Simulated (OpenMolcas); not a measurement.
# A workflow on HNO2 (nitrous acid)

Wanted: a single-point energy (UHF/STO-3G), then the energy (CASSCF(4,4)/STO-3G), then a single-point energy (CASPT2(4,4)/STO-3G), then the energy (SC-NEVPT2(4,4)/STO-3G), then the energy (MRCI(4,4)/STO-3G) of HNO2 (nitrous acid). 

The calculation is run with OpenMolcas 26.06.

6 further runs of the same task are left out: 1 for a known fault of the program, 5 that didn't finish.

**What is known from experiment.**

Nitrous acid has planar trans and cis conformers, which need separate calculations. For the ideal gas at 0 K, a reference work gives formation enthalpies from the elements of $-17.37 \pm 0.32$ kcal/mol (trans) and $-16.85 \pm 0.32$ kcal/mol (cis) [1]. Another compilation gives $-78.66$ and $-76.57$ kJ/mol, respectively, for the gas [2]; these fit room temperature rather than 0 K, since the thermal shift makes the formation enthalpy more negative by roughly 6 kJ/mol. Both place trans lower, by $0.52$ kcal/mol [1] and $2.09$ kJ/mol [2]. Zero-point energy makes the 0 K formation enthalpies less negative than static reaction energies, by roughly 5 kcal/mol. The total dipole moment of the gas-phase cis conformer is compiled as $1.423$ D [4].

Infrared spectra were taken at 11 K in solid argon, on material sublimed from electron-irradiated ice and redeposited with the argon; both conformers were identified by comparison with literature band positions [3]. The trans lines include the O–H stretch at $3568.4$ cm$^{-1}$, the N=O stretch at $1688.1$ cm$^{-1}$ and, as the lower member of a close pair, the N–O–H bend at $1263.8$ cm$^{-1}$ [3]. For cis, the N=O stretch lies at $1632.8$ cm$^{-1}$ and the N–O stretch at $850.2$ cm$^{-1}$ [3]. These are anharmonic fundamentals of a molecule held in a matrix. A harmonic calculation should place the O–H stretch higher, by roughly 200 cm$^{-1}$, mostly through anharmonicity, with a smaller contribution from the lowering of this mode by argon.

Sources

[1] a printed reference work, on enthalpies of formation of small gas molecules
[2] a printed reference work, on thermochemical data and chemical exergy of inorganic compounds
[3] "VIZSLA -- Versatile Ice Zigzag Sublimation Setup for Laboratory Astrochemistry" (2021, arXiv:2107.00445)
[4] a printed reference work, on electric dipole moments of small molecules

This is context; the session makes no direct comparison.

### 1 The structure to begin with

HNO2: 4 atoms, total charge 0, spin state singlet. As SMILES, `O=NO`. The N2–O3 distance was set to 2.795 Å, away from the relaxed value. At this shape a bond of the SMILES string is far longer than usual.

Bond lengths: O1–N2 1.162 Å, O3–H4 0.967 Å.

### 2 A single-point energy at UHF/STO-3G (run 1)

The input, step1.input:

```
* HNO2 Hartree-Fock
&GATEWAY
BasLib=$CurrDir
Coord
4
angstrom
O        1.096456      -0.806838       2.307288
N        1.002956      -1.273468       1.247398
O       -0.362650       0.434660      -0.492650
H       -0.371140      -0.062490      -1.321980
Basis=STO-3G
Group=NoSym
&SEWARD
&SCF
UHF
Scramble=0.25
PrOrbitals=1 1
```

The basis set STO-3G is read from a file made from the Basis Set Exchange's data (not shown).

Run with:

```bash
$ export MOLCAS_MEM=1860
$ pymolcas step1.input > step1.log
```

Log:

```text
--- Start Module: gateway ---
[...]
--- Stop Module: gateway /rc=_RC_ALL_IS_WELL_ ---
--- Start Module: seward ---
[...]
      Basis functions           16
--- Stop Module: seward /rc=_RC_ALL_IS_WELL_ ---
--- Start Module: scf ---
[...]
       Convergence after  43 Iterations
[...]
::    Total SCF energy                               -201.8973407333
[...]
      Total spin, S                                     0.7334078243
[...]
      Total electronic charge=   24.000000
      Total            charge=   -0.000000
[...]
      Dipole Moment (debye):
      Origin of the operator (angstrom)=    0.5406   -0.5074    0.9608
                   X=  4.4343E-03               Y= -5.4432E-01               Z= -8.7597E-01           Total=  1.0313E+00
      Quadrupole Moment (debye*angstrom):
[...]
--- Stop Module: scf /rc=_RC_ALL_IS_WELL_ ---
[...]
```

Wall time 2 s (1 thread of Arm Neoverse V2, shared host); peak memory 0.37 GiB.

### 3 A single-point energy at CASSCF(4,4)/STO-3G (run 2)

The input, step2.input:

```
>>> EXPORT MOLCAS_PRINT=2
&GATEWAY
BasLib
$CurrDir
Coord
4
angstrom
O        1.096456      -0.806838       2.307288
N        1.002956      -1.273468       1.247398
O       -0.362650       0.434660      -0.492650
H       -0.371140      -0.062490      -1.321980
Basis
STO-3G
Group
NoSym
&SEWARD
&RASSCF
FileOrb
$CurrDir/step1.UnaOrb
Spin
1
Nactel
4 0 0
Inactive
10
Ras2
4
OrbListing
Nothing
OrbAppear
Compact
```

The basis set STO-3G is read from a file made from the Basis Set Exchange's data (not shown).

Run with:

```bash
$ export MOLCAS_MEM=1860
$ pymolcas step2.input > step2.log
```

Log:

```text
--- Start Module: gateway ---
[...]
--- Stop Module: gateway /rc=_RC_ALL_IS_WELL_ ---
--- Start Module: seward ---
[...]
      Basis functions           16
--- Stop Module: seward /rc=_RC_ALL_IS_WELL_ ---
--- Start Module: rasscf ---
[...]
      Number of active orbitals                  4
[...]
      Spin quantum number                      0.0
[...]
      Active orbitals                            4
[...]
      Number of CSFs                            20
[...]
      Number of root(s) required                 1
[...]
      Convergence after 35 iterations
[...]
      printout of CI-coefficients larger than  0.05 for root  1
      energy=    -201.942471
      conf/sym  1111     Coeff  Weight
             1  2200  -0.72213 0.52147
             8  2002   0.64520 0.41628
            12  0220   0.18197 0.03311
            20  0022  -0.16230 0.02634
      Natural orbitals and occupation numbers for root  1
      sym 1:   1.878291   1.111958   0.121709   0.888042
      ************************************************************************************************************************
      *                                                    Final results                                                     *
[...]
::    RASSCF root number  1 Total energy:   -201.94247131
[...]
      Total electronic charge=   24.000000
      Total            charge=   -0.000000
[...]
      Dipole Moment (debye):
      Origin of the operator (angstrom)=    0.5406   -0.5074    0.9608
                   X=  2.3921E-02               Y= -5.1253E-01               Z= -7.4747E-01           Total=  9.0663E-01
      Quadrupole Moment (debye*angstrom):
[...]
--- Stop Module: rasscf /rc=_RC_ALL_IS_WELL_ ---
[...]
```

Run time: 1.9 s. Hardware: 1 thread of Arm Neoverse V2, shared host; peak memory 0.37 GiB.

### 4 The energy at CASPT2(4,4)/STO-3G (run 3)

The input, step3.input:

```
&GATEWAY
  BasLib
  $CurrDir
  Coord
  4
  angstrom
  O        1.096456      -0.806838       2.307288
  N        1.002956      -1.273468       1.247398
  O       -0.362650       0.434660      -0.492650
  H       -0.371140      -0.062490      -1.321980
  Basis
  STO-3G
  Group
  NoSym

&SEWARD

&RASSCF
  FileOrb
  $CurrDir/step2.RasOrb
  Spin
  1
  Nactel
  4 0 0
  Inactive
  10
  Ras2
  4
  OrbListing
  Nothing
  OrbAppear
  Compact

&CASPT2
  Imaginary
  0.1
  Frozen
  3
```

The basis set STO-3G is read from a file made from the Basis Set Exchange's data (not shown).

Run with:

```bash
$ export MOLCAS_MEM=1860
$ pymolcas step3.input > step3.log
```

Log:

```text
--- Start Module: gateway ---
[...]
--- Stop Module: gateway /rc=_RC_ALL_IS_WELL_ ---
[...]
      Basis functions           16
[...]
--- Start Module: rasscf ---
[...]
      Number of active orbitals                  4
[...]
      Spin quantum number                      0.0
[...]
      Active orbitals                            4
[...]
      Number of CSFs                            20
[...]
      Number of root(s) required                 1
[...]
      Convergence after  4 iterations
[...]
      printout of CI-coefficients larger than  0.05 for root  1
      energy=    -201.942471
      conf/sym  1111     Coeff  Weight
             1  2200  -0.72213 0.52147
             8  2002   0.64520 0.41628
            12  0220   0.18197 0.03311
            20  0022  -0.16230 0.02634
      Natural orbitals and occupation numbers for root  1
      sym 1:   1.878292   1.111958   0.121708   0.888041
      ************************************************************************************************************************
      *                                                    Final results                                                     *
[...]
::    RASSCF root number  1 Total energy:   -201.94247131
[...]
      Total electronic charge=   24.000000
      Total            charge=   -0.000000
[...]
      Dipole Moment (debye):
      Origin of the operator (angstrom)=    0.5406   -0.5074    0.9608
                   X=  2.3925E-02               Y= -5.1252E-01               Z= -7.4745E-01           Total=  9.0660E-01
      Quadrupole Moment (debye*angstrom):
[...]
--- Stop Module: rasscf /rc=_RC_ALL_IS_WELL_ ---
--- Start Module: caspt2 ---
[...]
      E2 (Variational):          -0.0848495158
      Total energy:            -202.0273208247
[...]
      Reference weight:           0.96266
[...]
::    CASPT2 Root  1     Total energy:   -202.02732082
[...]
```

Run time: 1.4 s. Hardware: 1 thread of Arm Neoverse V2, shared host; peak memory 0.37 GiB.

### 5 The energy at SC-NEVPT2(4,4)/STO-3G (run 4)

The input, step4.input:

```
&GATEWAY
 BASLIB
 $CurrDir
 COORD
 4
 angstrom
 O        1.096456      -0.806838       2.307288
 N        1.002956      -1.273468       1.247398
 O       -0.362650       0.434660      -0.492650
 H       -0.371140      -0.062490      -1.321980
 BASIS
 STO-3G
 GROUP
 NoSym

&SEWARD

&RASSCF
 FILEORB
 $CurrDir/step2.RasOrb
 SPIN
 1
 NACTEL
 4 0 0
 INACTIVE
 10
 RAS2
 4
 ORBLISTING
 Nothing
 ORBAPPEAR
 Compact

&CASPT2
 SC-NEVPT2
 FROZEN
 3
```

The basis set STO-3G is read from a file made from the Basis Set Exchange's data (not shown).

Run with:

```bash
$ export MOLCAS_MEM=1860
$ pymolcas step4.input > step4.log
```

Log:

```text
--- Start Module: gateway ---
[...]
--- Stop Module: gateway /rc=_RC_ALL_IS_WELL_ ---
[...]
      Basis functions           16
[...]
--- Start Module: rasscf ---
[...]
      Number of active orbitals                  4
[...]
      Spin quantum number                      0.0
[...]
      Active orbitals                            4
[...]
      Number of CSFs                            20
[...]
      Number of root(s) required                 1
[...]
      Convergence after  4 iterations
[...]
      printout of CI-coefficients larger than  0.05 for root  1
      energy=    -201.942471
      conf/sym  1111     Coeff  Weight
             1  2200  -0.72213 0.52147
             8  2002   0.64520 0.41628
            12  0220   0.18197 0.03311
            20  0022  -0.16230 0.02634
      Natural orbitals and occupation numbers for root  1
      sym 1:   1.878292   1.111958   0.121708   0.888041
      ************************************************************************************************************************
      *                                                    Final results                                                     *
[...]
::    RASSCF root number  1 Total energy:   -201.94247131
[...]
      Total electronic charge=   24.000000
      Total            charge=   -0.000000
[...]
      Dipole Moment (debye):
      Origin of the operator (angstrom)=    0.5406   -0.5074    0.9608
                   X=  2.3925E-02               Y= -5.1252E-01               Z= -7.4745E-01           Total=  9.0660E-01
      Quadrupole Moment (debye*angstrom):
[...]
--- Stop Module: rasscf /rc=_RC_ALL_IS_WELL_ ---
[...]
      E2 (Variational):          -0.0824670542
[...]
      E2 (Variational):          -0.0821195875
      Total energy:            -202.0245908965
[...]
      Reference weight:           0.96544
[...]
::    SC-NEVPT2 Root  1     Total energy:   -202.02459090
[...]
```

Run time: 1.4 s. Hardware: 1 thread of Arm Neoverse V2, shared host; peak memory 0.37 GiB.

### 6 The energy at MRCI(4,4)/STO-3G (run 5)

The input, step5.input:

```
* HNO2 MRCI
&GATEWAY
BasLib
$CurrDir
Coord
4
angstrom
O        1.096456      -0.806838       2.307288
N        1.002956      -1.273468       1.247398
O       -0.362650       0.434660      -0.492650
H       -0.371140      -0.062490      -1.321980
Basis
STO-3G
Group
NoSym
&SEWARD
&RASSCF
FileOrb
$CurrDir/step2.RasOrb
Spin
1
Nactel
4 0 0
Inactive
10
Ras2
4
OrbListing
Nothing
OrbAppear
Compact
&MOTRA
LumOrb
Frozen
3
&GUGA
Electrons
18
Spin
1
Inactive
7
Active
4
CIAll
1
&MRCI
SDCI
```

The basis set STO-3G is read from a file made from the Basis Set Exchange's data (not shown).

Run with:

```bash
$ export MOLCAS_MEM=1860
$ pymolcas step5.input > step5.log
```

Log:

```text
--- Start Module: gateway ---
[...]
      Basis functions           16
[...]
      Number of active orbitals                  4
[...]
      Spin quantum number                      0.0
[...]
      Active orbitals                            4
[...]
      Number of CSFs                            20
[...]
      Number of root(s) required                 1
[...]
      Convergence after  4 iterations
[...]
      printout of CI-coefficients larger than  0.05 for root  1
      energy=    -201.942471
      conf/sym  1111     Coeff  Weight
             1  2200  -0.72213 0.52147
             8  2002   0.64520 0.41628
            12  0220   0.18197 0.03311
            20  0022  -0.16230 0.02634
      Natural orbitals and occupation numbers for root  1
      sym 1:   1.878292   1.111958   0.121708   0.888041
      ************************************************************************************************************************
      *                                                    Final results                                                     *
[...]
::    RASSCF root number  1 Total energy:   -201.94247131
[...]
      Dipole Moment (debye):
      Origin of the operator (angstrom)=    0.5406   -0.5074    0.9608
                   X=  2.3925E-02               Y= -5.1252E-01               Z= -7.4745E-01           Total=  9.0660E-01
      Quadrupole Moment (debye*angstrom):
[...]
--- Start Module: guga ---
[...]
       (But an ACPF correction will be computed)
       USE THE DEFAULT ACPF G-VALUE GFAC=  0.11111111111111110
[...]
                      CI ENERGY:  -202.04699200
[...]
                ACPF CORRECTION:    -0.00664177
[...]
      Total electronic charge=   24.000000
      Total            charge=    0.000000
[...]
     ACPF CORRECTION:     -0.00664177
[...]
  CI State   1     Total energy:   -202.04699200     QDav:     -0.00753182     QACPF:     -0.00664177
[...]
```

Wall time 2.8 s (1 thread of Arm Neoverse V2, shared host); peak memory 0.37 GiB.

### 7 Outcome

| quantity | value |
| --- | --- |
| run 1, UHF/STO-3G: total energy | -201.89734 Eh |
| run 1, UHF/STO-3G: dipole moment | 1.03 D |
| run 1, UHF/STO-3G: HOMO energy | -8.76 eV |
| run 1, UHF/STO-3G: LUMO energy | 6.87 eV |
| run 1, UHF/STO-3G: HOMO–LUMO gap | 15.64 eV |
| run 1, UHF/STO-3G: ⟨S²⟩ | 1.271 |
| run 2, CASSCF(4,4)/STO-3G: total energy | -201.94247 Eh |
| run 2, CASSCF(4,4)/STO-3G: dipole moment (CASSCF density) | 0.91 D |
| run 3, CASPT2(4,4)/STO-3G: total energy | -202.02732 Eh |
| run 3, CASPT2(4,4)/STO-3G: dipole moment (CASSCF density) | 0.91 D |
| run 4, SC-NEVPT2(4,4)/STO-3G: total energy | -202.02459 Eh |
| run 4, SC-NEVPT2(4,4)/STO-3G: dipole moment (CASSCF density) | 0.91 D |
| run 5, MRCI(4,4)/STO-3G: total energy | -202.04699 Eh |
| run 5, MRCI(4,4)/STO-3G: dipole moment (CASSCF density) | 0.91 D |

In words: ⟨S²⟩ (run 1, UHF/STO-3G) is 1.27 where a pure singlet has 0.00: the reference is spin-contaminated. Mulliken charges (run 4, SC-NEVPT2(4,4)/STO-3G) of the CASSCF density run from -0.17 on O3 to +0.17 on H4; they depend strongly on the basis.
